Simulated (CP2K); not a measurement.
# HF/STO-3G run of C2H2Cl2 (trans-1,2-dichloroethylene)

Aim: the vertical electron affinity of C2H2Cl2 (trans-1,2-dichloroethylene) at HF/STO-3G, from 2 runs. 

Program for the calculation: CP2K 2026.2.

2 further runs of the same task are left out: 1 that didn't finish, 1 set aside as unsound or not needed.

**Experimental background.**

Q: How strongly does each isomer bind a positron?
A: Resonant annihilation in low-pressure gas gives binding energies of 66 ± 10 meV for the cis isomer and 14 ± 3 meV for the trans isomer [1]. The cis error bar is large because of additional uncertainties in the measurement [1].

Q: What is the dipole moment?
A: Reference works give 1.90 D [2] and 1.89 D [3] for the cis isomer. In the trans isomer the dipole vanishes by symmetry.

Q: What is the polarisability?
A: A reference work gives a mean electronic polarisability of 7.78 × 10⁻²⁴ cm³ [5]. This is an older value and not a fine test of a calculation.

Q: Where does ionisation begin?
A: Photoelectron spectra taken at 22.3 eV show signal from about 9.5 eV for both isomers, due to ionisation into the X state of the cation [4]. This onset lies below the vertical ionisation energy, which is what a calculation at the fixed neutral geometry gives.

Q: Where does the molecule absorb in the ultraviolet?
A: The broad absorption peaks near 190 nm (6.5 eV) for cis and near 200 nm (6.2 eV) for trans, as quoted from earlier work [4]. Its assignment to a π → π* transition draws on calculated excitation energies [4]. A band maximum is only an approximate measure of the vertical excitation energy.

Sources

[1] "Effect of chlorination on positron binding to hydrocarbons: experiment and theory" (2021, arXiv:2104.05338)
[2] a printed reference work, on selected electric dipole moments of small molecules
[3] a printed reference work, on dipole moments and molecular geometry
[4] "Ultrafast photochemical processes in 1,2-dichloroethene measured with a universal XUV probe" (2024, doi:10.1039/d4cp02952f)
[5] a printed reference work, on dielectric and polar properties of organic molecules

This is context; the session makes no direct comparison.

## (1) The molecule

C2H2Cl2: 6 atoms, total charge 0, spin state singlet. SMILES: `Cl/C=C/Cl`. The coordinates come from a PBE0-D4/def2-TZVP relaxation.

Bond lengths: Cl1–C2 1.714 Å, C2–C3 1.322 Å, C3–Cl4 1.714 Å, C2–H5 1.082 Å, C3–H6 1.082 Å. Angles: Cl1–C2–C3 121.7°, C2–C3–Cl4 121.7°, Cl1–C2–H5 114.9°, C3–C2–H5 123.4°, C2–C3–H6 123.4°, Cl4–C3–H6 114.9°.

## (2) The energy at HF/STO-3G

Input file job.inp:

```
&GLOBAL
    PROJECT job
    RUN_TYPE ENERGY
    PRINT_LEVEL MEDIUM
&END GLOBAL
&FORCE_EVAL
    METHOD Quickstep
    &DFT
        BASIS_SET_FILE_NAME ./sto_3g.basis
        POTENTIAL_FILE_NAME POTENTIAL
        &QS
            METHOD GAPW
            EPS_DEFAULT 1.0E-10
        &END QS
        &MGRID
            CUTOFF 280
            REL_CUTOFF 50
            NGRIDS 4
        &END MGRID
        &POISSON
            PERIODIC NONE
            POISSON_SOLVER WAVELET
        &END POISSON
        &SCF
            SCF_GUESS ATOMIC
            EPS_SCF 1.0E-06
            MAX_SCF 50
            &OT
                MINIMIZER DIIS
                PRECONDITIONER FULL_ALL
            &END OT
            &OUTER_SCF
                EPS_SCF 1.0E-06
                MAX_SCF 10
            &END OUTER_SCF
        &END SCF
        &XC
            &XC_FUNCTIONAL NONE
            &END XC_FUNCTIONAL
            &HF
                FRACTION 1
                &SCREENING
                    EPS_SCHWARZ 1.0E-10
                &END SCREENING
                &MEMORY
                    MAX_MEMORY 1050
                &END MEMORY
            &END HF
        &END XC
        &PRINT
            &MOMENTS
                PERIODIC F
                REFERENCE COM
                MAX_MOMENT 1
            &END MOMENTS
            &MO_CUBES
                NLUMO 1
                NHOMO -1
                WRITE_CUBE F
            &END MO_CUBES
            &LOWDIN ON
            &END LOWDIN
            &HIRSHFELD OFF
            &END HIRSHFELD
        &END PRINT
    &END DFT
    &SUBSYS
        &CELL
            ABC 13.5 13.5 13.5
            PERIODIC NONE
        &END CELL
        &COORD
            Cl     8.476265     6.482265     7.980095
            C      7.363545     6.514855     6.676975
            C      6.136475     6.985145     6.822975
            Cl     5.023735     7.017745     5.519905
            H      7.744105     6.125035     5.742555
            H      5.755965     7.374965     7.757415
        &END COORD
        &KIND Cl
            BASIS_SET STO-3G
            POTENTIAL ALL
            LEBEDEV_GRID 194
            RADIAL_GRID 100
        &END KIND
        &KIND C
            BASIS_SET STO-3G
            POTENTIAL ALL
            LEBEDEV_GRID 194
            RADIAL_GRID 100
        &END KIND
        &KIND H
            BASIS_SET STO-3G
            POTENTIAL ALL
            LEBEDEV_GRID 194
            RADIAL_GRID 100
        &END KIND
    &END SUBSYS
&END FORCE_EVAL
```

Command:

```sh
$ OMP_NUM_THREADS=1 cp2k.psmp -i job.inp > job.out 2>&1
```

What it wrote:

```text
CP2K| version string:                                       CP2K version 2026.2
[...]
 GLOBAL| Method name                                                        CP2K
[...]
 GLOBAL| Run type                                                         ENERGY
[...]
 DFT| Spin restricted Kohn-Sham (RKS) calculation                            RKS
 DFT| Multiplicity                                                             1
[...]
 DFT| Charge                                                                   0
[...]
 QS| Method:                                                                GAPW
[...]
 QS| Density cutoff [a.u.]:                                                140.0
[...]
 QS| Relative density cutoff [a.u.]:                                        25.0
[...]
                             - Atoms:                                          6
[...]
                             - Spherical basis functions:                     30
[...]
 Number of electrons:                                                         48
[...]
     1 OT DIIS     0.15E+00    1.8     0.61743628      -951.9335053201 -9.52E+02
[...]
     5 OT DIIS     0.15E+00    1.0     0.00000096      -985.0743444077 -3.26E-09
  *** SCF run converged in     5 steps ***
[...]
  Overlap energy of the core charge distribution:               0.00000817994252
  Self energy of the core charge distribution:               -458.73129394925974
  Core Hamiltonian energy:                                   -532.44131841149010
  Hartree energy:                                             124.99340516423466
  Exchange-correlation energy:                                  0.00000000000000
  Hartree-Fock Exchange energy:                               -66.20892279687506
[...]
                     Mulliken Population Analysis
 #  Atom  Element  Kind  Atomic population                           Net charge
       1     Cl       1         17.097342                             -0.097342
       2     C        2          6.021121                             -0.021121
       3     C        2          6.021129                             -0.021129
       4     Cl       1         17.097328                             -0.097328
       5     H        3          0.881541                              0.118459
       6     H        3          0.881540                              0.118460
 # Total charge                             48.000000                  0.000000
[...]
  Dipole moment [Debye]
    X= -0.3181022E-04 Y=  0.5352065E-05 Z= -0.9346051E-04  Total=      0.0000989
[...]
 HOMO - LUMO gap [eV] :   15.752791
 ENERGY| Total FORCE_EVAL ( QS ) energy [hartree]           -985.074344407719423
[...]
```

It took 58 s on 1 thread of Arm Neoverse V2, shared host; peak memory 0.86 GiB.

## (3) The doublet anion

Input file run.inp:

```
&GLOBAL
  PROJECT run
  RUN_TYPE ENERGY
  PRINT_LEVEL MEDIUM
&END GLOBAL
&FORCE_EVAL
  METHOD QUICKSTEP
  &DFT
    BASIS_SET_FILE_NAME ./sto_3g.basis
    POTENTIAL_FILE_NAME POTENTIAL
    CHARGE -1
    MULTIPLICITY 2
    UKS T
    &QS
      METHOD GAPW
      EPS_DEFAULT 1.0E-10
    &END QS
    # real-space grids
    &MGRID
      CUTOFF 280
      REL_CUTOFF 50
      NGRIDS 4
    &END MGRID
    # isolated system
    &POISSON
      PERIODIC NONE
      POISSON_SOLVER WAVELET
    &END POISSON
    &SCF
      SCF_GUESS ATOMIC
      EPS_SCF 1.0E-06
      MAX_SCF 40
      &OT
        MINIMIZER CG
        PRECONDITIONER FULL_SINGLE_INVERSE
        LINESEARCH 3PNT
      &END OT
      &OUTER_SCF
        EPS_SCF 1.0E-06
        MAX_SCF 10
      &END OUTER_SCF
    &END SCF
    &XC
      &XC_FUNCTIONAL NONE
      &END XC_FUNCTIONAL
      &HF
        FRACTION 1
        &SCREENING
          EPS_SCHWARZ 1.0E-10
        &END SCREENING
        &MEMORY
          MAX_MEMORY 1050
        &END MEMORY
      &END HF
    &END XC
    # extra output
    &PRINT
      &MOMENTS
        PERIODIC F
        REFERENCE COM
        MAX_MOMENT 1
      &END MOMENTS
      &MO_CUBES
        NLUMO 1
        NHOMO -1
        WRITE_CUBE F
      &END MO_CUBES
      &LOWDIN ON
      &END LOWDIN
      &HIRSHFELD OFF
      &END HIRSHFELD
    &END PRINT
  &END DFT
  # atoms, cell and kinds
  &SUBSYS
    &CELL
      ABC 13.5 13.5 13.5
      PERIODIC NONE
    &END CELL
    &COORD
      Cl     1.726250    -0.267740     1.230110
      C      0.613530    -0.235150    -0.073010
      C     -0.613540     0.235140     0.072990
      Cl    -1.726280     0.267740    -1.230080
      H      0.994090    -0.624970    -1.007430
      H     -0.994050     0.624960     1.007430
    &END COORD
    &TOPOLOGY
      &CENTER_COORDINATES
      &END CENTER_COORDINATES
    &END TOPOLOGY
    &KIND Cl
      BASIS_SET STO-3G
      POTENTIAL ALL
      LEBEDEV_GRID 194
      RADIAL_GRID 100
    &END KIND
    &KIND C
      BASIS_SET STO-3G
      POTENTIAL ALL
      LEBEDEV_GRID 194
      RADIAL_GRID 100
    &END KIND
    &KIND H
      BASIS_SET STO-3G
      POTENTIAL ALL
      LEBEDEV_GRID 194
      RADIAL_GRID 100
    &END KIND
  &END SUBSYS
&END FORCE_EVAL
```

Command:

```sh
$ OMP_NUM_THREADS=1 cp2k.psmp -i run.inp -o run.out
```

What it wrote:

```text
CP2K| version string:                                       CP2K version 2026.2
[...]
 GLOBAL| Method name                                                        CP2K
[...]
 GLOBAL| Run type                                                         ENERGY
[...]
 DFT| Spin unrestricted (spin-polarized) Kohn-Sham calculation               UKS
 DFT| Multiplicity                                                             2
[...]
 DFT| Charge                                                                  -1
[...]
 QS| Method:                                                                GAPW
[...]
 QS| Density cutoff [a.u.]:                                                140.0
[...]
 QS| Relative density cutoff [a.u.]:                                        25.0
[...]
                             - Atoms:                                          6
[...]
                             - Spherical basis functions:                     30
[...]
 Number of electrons:                                                         25
[...]
     1 OT CG       0.64E-01    1.9     0.82618964      -958.5060193640 -9.59E+02
[...]
     2 OT CG       0.28E-02    1.3     0.00000074      -984.8755749461  2.23E-11
  *** SCF run converged in     2 steps ***
[...]
  Overlap energy of the core charge distribution:               0.00000817994252
  Self energy of the core charge distribution:               -458.73129394925974
  Core Hamiltonian energy:                                   -530.98596470527923
  Hartree energy:                                             124.01158959210349
  Exchange-correlation energy:                                  0.00000000000000
  Hartree-Fock Exchange energy:                               -66.81326801065792
[...]
                     Mulliken Population Analysis
 #  Atom  Element  Kind  Atomic population (alpha,beta) Net charge  Spin moment
       1     Cl       1         8.636633     8.671445    -0.308078    -0.034813
       2     C        2         3.388110     2.795873    -0.183983     0.592237
       3     C        2         3.388127     2.795849    -0.183976     0.592278
       4     Cl       1         8.636625     8.671437    -0.308062    -0.034812
       5     H        3         0.475254     0.532697    -0.007952    -0.057443
       6     H        3         0.475251     0.532698    -0.007950    -0.057447
 # Total charge and spin       25.000000    24.000000    -1.000000     1.000000
[...]
  Dipole moment [Debye]
    X= -0.1379398E-03 Y=  0.1102825E-03 Z= -0.8618561E-04  Total=      0.0001965
[...]
 HOMO - LUMO gap [eV] :   17.203946
 ENERGY| Total FORCE_EVAL ( QS ) energy [hartree]           -984.875574946072902
[...]
```

Run time: 14 min. Hardware: 1 thread of Arm Neoverse V2, shared host; peak memory 0.92 GiB.

## (4) Results

Level: HF/STO-3G.

```
                                         quantity          value
                    singlet C2H2Cl2: total energy  -985.07434 Eh
                   singlet C2H2Cl2: dipole moment         0.00 D
                     singlet C2H2Cl2: HOMO energy       -8.90 eV
                     singlet C2H2Cl2: LUMO energy        6.86 eV
                   singlet C2H2Cl2: HOMO–LUMO gap       15.75 eV
                      doublet anion: total energy  -984.87557 Eh
doublet anion: HOMO energy (highest over α and β)        4.07 eV
 doublet anion: LUMO energy (lowest over α and β)       17.14 eV
                              doublet anion: ⟨S²⟩          0.758
vertical electron affinity (to the doublet anion)      -5.409 eV
```

In words: The anion lies 5.41 eV (522 kJ/mol) above the neutral: the electron isn't bound at this level, and such a value depends on the basis. Without diffuse functions anions come out too high. Hartree–Fock misses the correlation that binds many anions. In a minimal basis such a difference can be off by several eV, whatever the method. The HOMO (doublet anion) lies at positive energy, 4.07 eV: the electron is unbound at this level or held by a compact basis; values depend on the basis.
